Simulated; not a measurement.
# Yttrium, dhcp under r²SCAN: ground state and equation of state

Aim: take yttrium in the dhcp structure, relax it, solve it on a dense k-mesh, then scale the cell to 7 volumes from 88 to 112 % of the relaxed one and try a fit of the equation of state. Spin polarisation is left out. The k-meshes are 10×10×3 for the relaxation; 13×13×4 for the dense run; 11×11×3 for the volumes.

Method: DFT r2SCAN, plane waves (500 eV) with PAW, scalar-relativistic; PBE-made PAW files.

## 1. The structure to begin with

The structure is hexagonal, space group P6_3/mmc (No. 194). Conventional cell: a = 3.601 Å, b = 3.601 Å, c = 11.760 Å, α = 90.00°, β = 90.00°, γ = 120.00°. Y (site symmetry -3m) is surrounded by 12 Y at 3.60 Å. Around Y (site symmetry -6m2) lie 12 Y at 3.60 Å.

As a file:

```cif
data_structure
_symmetry_space_group_name_H-M 'P 1'
_symmetry_Int_Tables_number 1
_cell_length_a 3.6008
_cell_length_b 3.6008
_cell_length_c 11.7601
_cell_angle_alpha 90.000
_cell_angle_beta 90.000
_cell_angle_gamma 120.000
_cell_volume 132.05
loop_
_atom_site_label
_atom_site_type_symbol
_atom_site_fract_x
_atom_site_fract_y
_atom_site_fract_z
_atom_site_occupancy
Y1 Y 0.00000 0.00000 0.00000 1
Y2 Y 0.00000 0.00000 0.50000 1
Y3 Y 0.33333 0.66667 0.25000 1
Y4 Y 0.66667 0.33333 0.75000 1
```

## 2. Geometry optimisation

File input.yaml:

```yaml
crystal:
  lattice:
    - [3.600754646, 0.0, 0.0]
    - [-1.800377323, 3.1183449962, 0.0]
    - [0.0, 0.0, 11.7600646738]
  atoms:
    - { symbol: "Y", position: [0.0, 0.0, 0.0] }
    - { symbol: "Y", position: [0.0, 0.0, 0.5] }
    - { symbol: "Y", position: [0.3333333333, 0.6666666667, 0.25] }
    - { symbol: "Y", position: [0.6666666667, 0.3333333333, 0.75] }
hamiltonian:
  xc: r2scan
  pseudopotentials:
    kind: paw
    paw:
      "Y": "pseudopotentials/Y.paw"
basis:
  ecutwfc: 500
  fft_grid_basis: typed
kpoints:
  mp_grid: { grid: [10, 10, 3], shift: [0, 0, 0] }
magnetization:
  spin_polarized: false
scf:
  occupations: { method: fermi_dirac, width: 0.1 }
relax:
  max_steps: 60
  f_tol: 0.01
  cell: {}
```

On the command line:

```
$ dft run input.yaml --threads 1 --pin off --max-ram 3584MiB --backend cpu --events-out ev --progress --plain --runs-dir out
```

The runs that follow: The energy on a finer k-mesh; Volume × 0.88; Volume × 0.92; Volume × 0.96; Volume × 1.0; Volume × 1.04; Volume × 1.08; Volume × 1.12.

Before running it: what results should come out? Wanted: space group; conventional cell; volume; shortest distance; gap on the mesh; V₀, B₀, B₀′.

As calculated:

```
                      quantity                                    value
space group (spins left aside)                       P6_3/mmc (No. 194)
             conventional cell  a = 3.640 Å, c = 11.629 Å (c/a = 3.195)
                        volume                           33.364 Å³/atom
             shortest distance                                  3.587 Å
               gap on the mesh             none (levels filled in part)
                   V₀, B₀, B₀′              33.192 Å³/atom, 38 GPa, 2.9
```

In words: From the guessed start the volume grew by 1.1 % in 4 steps. No gap shows: it is a metal or semimetal at this level. B₀ comes out at 38 GPa; letting shape and positions relax at each volume could only lower it. The symmetry was held, so the structure may be unstable against distortions that break it.

**Sources of the measured values.**

The stable form of yttrium under ordinary conditions is the hcp α phase. Its hexagonal cell is given in a reference work as a = 3.65 Å and c = 5.73 Å [3]. A measurement on yttrium foil by EXAFS at the Y K-edge gives a first-shell Y–Y distance of 3.61 ± 0.01 Å, fitted as one shell of 12 neighbours [7]. In the hcp cell these are six neighbours at the distance a and six slightly closer ones, so the fitted distance is an average over the two sets and agrees with the cell.

The energy needed to separate the crystal into atoms comes from reference works. One gives 100.49 kcal/mol at 0 K and 100.7 kcal/mol at 298.15 K [2]; the difference of about 0.2 kcal/mol reflects the larger heat content of the gas. The formation enthalpy of the atomic gas is also given as 421.3 kJ/mol [1], which matches the room-temperature value. Cohesive energies are listed as 4.37 eV/atom at 0 K, relative to neutral ground-state atoms [5], and as 100.8 kcal/mol [6]; these are the same value in different units. A static calculation leaves out the zero-point motion of the crystal, and its cohesive energy should therefore be compared with the 0 K value raised by roughly 0.02 eV/atom.

The standard entropy at 298 K is 44.4 J/(mol K) [4]. The transition from the α phase to the bcc β phase, which takes place on heating shortly below the melting point, has a compiled enthalpy of 4.99 kJ/mol [4], also given as 5.0 kJ/mol [11].

The compiled densities are 4.47 g/cm³ [10], 4.457 g/cm³ [8] and 4.478 g/cm³ [9]. The first is the usual value and agrees with the cell above; the other two are slightly off, one low and one high.

Sources

[1] a printed reference work, on standard thermodynamic data of minerals and elements
[2] a printed reference work, on thermochemical properties of yttrium and zinc compounds
[3] a printed reference work, on periodic table of element crystal structure data
[4] a printed reference work, on thermodynamic properties of rare-earth metals
[5] a printed reference work, on covalent crystals and cohesive energies of elements
[6] a printed reference work, on crystal bonding, cohesive energies and elasticity of elements
[7] "Local Environment of Sc and Y Dopant Ions in Aluminum Nitride Thin Films" (2024, doi:10.1021/acsaelm.3c01390)
[8] a printed reference work, on nodularising agents and rare earths for cast iron
[9] a printed reference work, on physical and magnetic constants of rare-earth metals
[10] a printed reference work, on physical constants of elements and simple compounds
[11] a printed reference work, on enthalpies of polymorphic transitions in elements and compounds

Time and hardware: 9 timed runs behind this (inputs of 4 atoms) took 15 to 63 s of wall time each (median 25 s), on one thread of Intel Xeon Platinum 8259CL (Skylake/Cascade Lake). Of these: r2SCAN equation of state (7 runs), 15 to 27 s each; r2SCAN relaxation, 63 s. This isn't a like-for-like benchmark. The hosts were shared, and the program was a development build.
